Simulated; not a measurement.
# CH2O: harmonic frequencies at the relaxed geometry from a Python script

A script is to give harmonic frequencies at the relaxed geometry; the system is CH2O. SMILES: C=O.

All numbers are computed with an electronic-structure code, driven from Python. Level of theory: PBE/def2-TZVP.

**Measured values to compare with.**

Formaldehyde is a planar molecule in its electronic ground state, X̃ ¹A₁. The ground-state rotational constants from earlier work, based on microwave frequencies and combination differences, are A″ = 281970.572 ± 0.024 MHz, B″ = 38836.0455 ± 0.0013 MHz and C″ = 34002.2034 ± 0.0012 MHz, as quoted in [1]. A fit to the Doppler-limited ultraviolet 2₀¹4₀³ band of the vapour at 293 K and 50 Pa gives 281970.85 ± 0.27, 38836.53 ± 0.27 and 34002.67 ± 0.16 MHz [1]. The two sets differ by less than 0.5 MHz, though for C″ this is about three times the fit uncertainty; the earlier set is the more precise. All these constants include zero-point motion. Those of the equilibrium structure are higher, by roughly 1 % for A and less for B and C.

The near-ultraviolet absorption leads to the Ã ¹A₂ state, which is pyramidal at equilibrium. Laser absorption at 293 K places the origin of the 2₀¹4₀³ band at 30340.08 cm⁻¹ and that of the 2₀²4₀¹ band at 919120592 ± 48 MHz, where the uncertainty is that of the fit only and the absolute accuracy is about 600 MHz [1]. Both upper levels carry quanta of C=O stretching and out-of-plane bending, so neither origin is a vertical or a 0–0 excitation energy. The upper-state constants A′, B′ and C′ are 246402.8 ± 4.0, 33158.0 ± 1.9 and 30268.8 ± 2.3 MHz for the level 2¹4³, and 259111.6 ± 4.3, 32952.3 ± 3.3 and 29764.4 ± 3.9 MHz for 2²4¹ [1]. Data at the high-wavenumber end were excluded from the 2₀¹4₀³ fit because line positions there were strongly perturbed [1].

Dual-comb spectroscopy of the vapour, at a resolution of 50 GHz, identified individual rovibronic transitions at 873.8, 874.6 and 875.4 THz (each ± 0.1 THz) in the 4₀³ band, and at 884.5 ± 0.2, 885.3 ± 0.2 and 886.2 ± 0.1 THz in the 2₀¹4₀¹ band [2]. These are not band maxima.

Photoionization of the gas, made by pyrolysis of paraformaldehyde, gives an appearance energy of 10.88 ± 0.04 eV for H₂CO⁺, from a linear extrapolation at threshold [3]. The source finds it in excellent agreement with the literature ionization energy [3].

The vibrational frequencies come from molecules in cold solids. In an argon matrix at 11 K, formaldehyde from irradiated methanol ice has its C=O stretch at 1742.1 cm⁻¹ and its CH₂ scissoring mode at 1499.1 cm⁻¹ [5]. Formaldehyde ice at 15 K absorbs near 1727 cm⁻¹ and at 1499 and 1253 cm⁻¹ [4]; the last band is probably the CH₂ rock. Formaldehyde formed from OCS and hydrogen atoms on amorphous water ice at 10 K has bands at 1720 and 1500 cm⁻¹ [6]. The C=O stretch is thus 15 to 22 cm⁻¹ lower in the ices than in argon, presumably through stronger intermolecular interactions, while the scissoring mode hardly moves. For the C=O stretch, the argon value is the closest of these to the free molecule. Harmonic frequencies for both modes lie higher than the observed fundamentals, by roughly 30 cm⁻¹, because of anharmonicity.

Sources

[1] "Spectroscopy of formaldehyde in the 30140-30790cm^-1 range" (2008, arXiv:0804.0207)
[2] "Broadband near-ultraviolet dual comb spectroscopy" (2023, arXiv:2312.07038)
[3] "Experimental Characterization of the Isomer-Selective Generation of the Astrochemically Relevant Hydroxymethylene Radical Cation (HCOH•+/DCOH•+)" (2024, doi:10.1021/acs.jpclett.4c02374)
[4] "H-atom addition and abstraction reactions in mixed CO, H2CO and CH3OH ices: an extended view on complex organic molecule formation" (2016, arXiv:1606.01049)
[5] "VIZSLA -- Versatile Ice Zigzag Sublimation Setup for Laboratory Astrochemistry" (2021, arXiv:2107.00445)
[6] "Successive H-atom addition to solid OCS on compact amorphous solid water" (2021, arXiv:2109.02296)

Compared below:

From a printed reference work, monograph, original work of 1980, for the gas of CH2O: rotational constant 281971 MHz.

The results are compared with them further down.

## (1) The system

Bond lengths: C1–O2 1.225 Å, C1–H3 1.102 Å, C1–H4 1.102 Å. Angles: O2–C1–H3 122.2°, O2–C1–H4 122.2°, H3–C1–H4 115.5°.

The script holds or builds the structure itself.

## (2) The script

Contents of ch2o.py:

```python
import itertools
import warnings

import dft as az
from ase.data import atomic_numbers, covalent_radii
import numpy as np

BASIS_SET = 'def2-TZVP'
FUNCTIONAL = 'pbe'

GEOMETRY = '''
C    -0.01210    0.00220    0.00000
O     1.19260   -0.21760   -0.00420
H    -0.75750   -0.80900    0.00120
H    -0.42290    1.02450    0.00300
'''


def main() -> None:
    warnings.simplefilter('ignore', az.DeckWarning)

    molecule = az.Crystal.molecule()
    for line in GEOMETRY.strip().splitlines():
        symbol, *xyz = line.split()
        molecule = molecule.atom(symbol, [float(v) for v in xyz])

    model = molecule.calculation().basis(gaussian=BASIS_SET).functional(FUNCTIONAL).accuracy('medium')
    symbols = [site.symbol for site in molecule.cartesian_sites]
    start = np.array([site.position_ang for site in molecule.cartesian_sites], dtype=float)
    data = model.relax(force_tolerance=0.003, max_steps=100).run(threads=1).report
    end = np.array(data['positions_ang'])

    radius = [covalent_radii[atomic_numbers[s]] for s in symbols]
    span = lambda where, i, j: np.linalg.norm(where[i] - where[j])
    bonded = [(i, j) for i, j in itertools.combinations(range(len(symbols)), 2) if min(span(start, i, j), span(end, i, j)) < 1.2 * (radius[i] + radius[j])]
    print('pair        before    after (A)')
    for i, j in bonded:
        print(f'{symbols[i]}{i}-{symbols[j]}{j}'.ljust(10), f'{span(start, i, j):8.4f} {span(end, i, j):8.4f}')
    for first, second in list(itertools.combinations(bonded, 2)):
        shared = set(first) & set(second)
        if shared and symbols[(j := shared.pop())] != 'H':
            i, k = sorted((set(first) | set(second)) - {j})
            u, v = end[i] - end[j], end[k] - end[j]
            angle = np.degrees(np.arccos(np.clip(u @ v / np.linalg.norm(u) / np.linalg.norm(v), -1, 1)))
            print(f'final angle {symbols[i]}{i}-{symbols[j]}{j}-{symbols[k]}{k}: {angle:.2f} deg')

    minimum = az.Crystal.molecule()
    for symbol, place in zip(symbols, end):
        minimum = minimum.atom(symbol, place.tolist())
    vibrating = (
        minimum.calculation()
        .basis(gaussian=BASIS_SET)
        .functional(FUNCTIONAL)
        .accuracy('medium')
        .phonons(temperatures=(200, 600, 100))
    )
    vib = vibrating.run(threads=1).report['vibrations']
    sums = vib['harmonic_sums']
    modes = [m['omega_inv_cm'] for m in sums['modes_at_gamma'] if m['rigid_motion'] == 'no']
    print('frequencies (1/cm):', ' '.join(f'{w:.0f}' for w in modes))
    print('imaginary modes:', sum(w < 0 for w in modes), ' zero-point energy:', round(sums['zero_point_energy_ev'], 4), 'eV')
    print('T (K)   F_vib (eV)   S_vib (meV/K)   C_vib (meV/K)')
    for row in zip(sums['temperatures_k'], sums['vibrational_free_energy_ev'], vib['entropy_ev_per_k'], vib['heat_capacity_ev_per_k']):
        print(f'{row[0]:6.1f} {row[1]:11.4f} {1000 * row[2]:13.4f} {1000 * row[3]:15.4f}')

    heavier = vibrating.phonons(masses={'H': 2.014102}).run(threads=1).report['vibrations']['harmonic_sums']
    print('deuterated (1/cm):', ' '.join(f'{m["omega_inv_cm"]:.0f}' for m in heavier['modes_at_gamma'] if m['rigid_motion'] == 'no'))
    print('zero-point energy falls by', round(sums['zero_point_energy_ev'] - heavier['zero_point_energy_ev'], 4), 'eV')


if __name__ == '__main__':
    main()
```

## (3) The calls as engine input

The engine receives this input (first run):

```yaml
crystal:
  periodic: [false, false, false]
  atoms:
    - { symbol: C, position_ang: [-0.0121, 0.0022, 0.0] }
    - { symbol: O, position_ang: [1.1926, -0.2176, -0.0042] }
    - { symbol: H, position_ang: [-0.7575, -0.809, 0.0012] }
    - { symbol: H, position_ang: [-0.4229, 1.0245, 0.003] }
accuracy: medium
basis:
  gaussian:
    orbitals: def2-TZVP
hamiltonian:
  xc: pbe
relax:
  f_tol: 0.003
  max_steps: 100
```

## (4) The run

On the command line:

```bash
> python ch2o.py
```

The log of the run:

```text
pair        before    after (A)
C0-O1        1.2246   1.2081
C0-H2        1.1017   1.1190
C0-H3        1.1018   1.1190
final angle O1-C0-H2: 122.13 deg
final angle O1-C0-H3: 122.13 deg
final angle H2-C0-H3: 115.74 deg
frequencies (1/cm): 1154 1222 1483 1768 2790 2835
imaginary modes: 0  zero-point energy: 0.6976 eV
T (K)   F_vib (eV)   S_vib (meV/K)   C_vib (meV/K)
 200.0      0.6975        0.0004          0.0028
 300.0      0.6973        0.0047          0.0239
 400.0      0.6963        0.0167          0.0639
 500.0      0.6938        0.0359          0.1106
 600.0      0.6890        0.0602          0.1565
deuterated (1/cm): 926 966 1081 1720 2035 2118
zero-point energy falls by 0.1492 eV
```

Run time: 22 s. Hardware: 1 thread of Arm Neoverse V2, shared host; peak memory 0.18 GiB.

## (5) Inputs of later runs

The engine's inputs for the other runs:

Run 2, against run 1:

```diff
@@ -4,4 +4,4 @@
-    - { symbol: C, position_ang: [-0.0121, 0.0022, 0.0] }
-    - { symbol: O, position_ang: [1.1926, -0.2176, -0.0042] }
-    - { symbol: H, position_ang: [-0.7575, -0.809, 0.0012] }
-    - { symbol: H, position_ang: [-0.4229, 1.0245, 0.003] }
+    - { symbol: C, position_ang: [-0.004383550401220906, 0.0008291212229635354, 1.2282499180987089e-05] }
+    - { symbol: O, position_ang: [1.184057809435187, -0.21604950365126757, -0.004714151146695222] }
+    - { symbol: H, position_ang: [-0.7599100367291897, -0.8245413187376995, 0.0014378444562694573] }
+    - { symbol: H, position_ang: [-0.41966422230477624, 1.0398617011660036, 0.0032640241912447777] }
@@ -14,3 +14,5 @@
-relax:
-  f_tol: 0.003
-  max_steps: 100
+phonons:
+  temperatures:
+    t_min: 200.0
+    t_max: 600.0
+    t_step: 100.0
```

Run 3, against run 1:

```diff
@@ -4,4 +4,4 @@
-    - { symbol: C, position_ang: [-0.0121, 0.0022, 0.0] }
-    - { symbol: O, position_ang: [1.1926, -0.2176, -0.0042] }
-    - { symbol: H, position_ang: [-0.7575, -0.809, 0.0012] }
-    - { symbol: H, position_ang: [-0.4229, 1.0245, 0.003] }
+    - { symbol: C, position_ang: [-0.004383550401220906, 0.0008291212229635354, 1.2282499180987089e-05] }
+    - { symbol: O, position_ang: [1.184057809435187, -0.21604950365126757, -0.004714151146695222] }
+    - { symbol: H, position_ang: [-0.7599100367291897, -0.8245413187376995, 0.0014378444562694573] }
+    - { symbol: H, position_ang: [-0.41966422230477624, 1.0398617011660036, 0.0032640241912447777] }
@@ -14,3 +14,7 @@
-relax:
-  f_tol: 0.003
-  max_steps: 100
+phonons:
+  temperatures:
+    t_min: 200.0
+    t_max: 600.0
+    t_step: 100.0
+  masses:
+    - { species: H, mass: 2.014102 }
```

Lines on the test bed's own set-up are left out of the output.

## (6) Run by run

One row for each of the 3 runs:

| run | kind of run | energy from run 2 (eV) | SCF cycles in all | CPU time (s) |
| --- | --- | --- | --- | --- |
| 1 | relaxation | 0.0000 | 75 | 6 |
| 2 | phonons | 0.0000 | 120 | 7.7 |
| 3 | phonons | 0.0000 | 120 | 7.7 |

## (7) How the relaxation of run 1 went

The steps of the relaxation:

```csv
step,energy from step 1 (eV),largest force component (eV/Å)
1,0.0000,1.4843
2,-0.0153,0.5093
3,0.2595,2.9696
4,-0.0174,0.0951
5,-0.0175,0.0877
6,-0.0176,0.0026
```

Step 1 is the start. Step 3 was tried and not accepted.

Before: Bond lengths: C1–O2 1.225 Å, C1–H3 1.102 Å, C1–H4 1.102 Å. Angles: O2–C1–H3 122.2°, O2–C1–H4 122.2°, H3–C1–H4 115.5°.

After: Bond lengths: C1–O2 1.208 Å, C1–H3 1.119 Å, C1–H4 1.119 Å. Angles: O2–C1–H3 122.1°, O2–C1–H4 122.1°, H3–C1–H4 115.7°.

## (8) Vibrations

Frequencies (cm⁻¹; negative: imaginary): 1154, 1222, 1483, 1768, 2790, 2835.

## (9) What came out

| quantity | value |
| --- | --- |
| runs compared | 3 |
| highest frequency | 2835 cm⁻¹ |
| imaginary modes | 0 |
| zero-point energy | 0.698 eV |

In words: The relaxed geometry gives a rotational constant A of 279220 MHz for the commonest isotopes; measured is 281971 MHz (a printed reference work, monograph, original work of 1980), a miss of -1.0 %. Ground-state constants hold zero-point motion. Run 1: The relaxation took 4 moves; the largest shift is 0.016 Å. All frequencies are real, so the geometry is a minimum. The values are harmonic; measured fundamentals also hold anharmonic shifts, mostly downward for stretches. The frequencies are harmonic and unscaled, in a modest basis. 
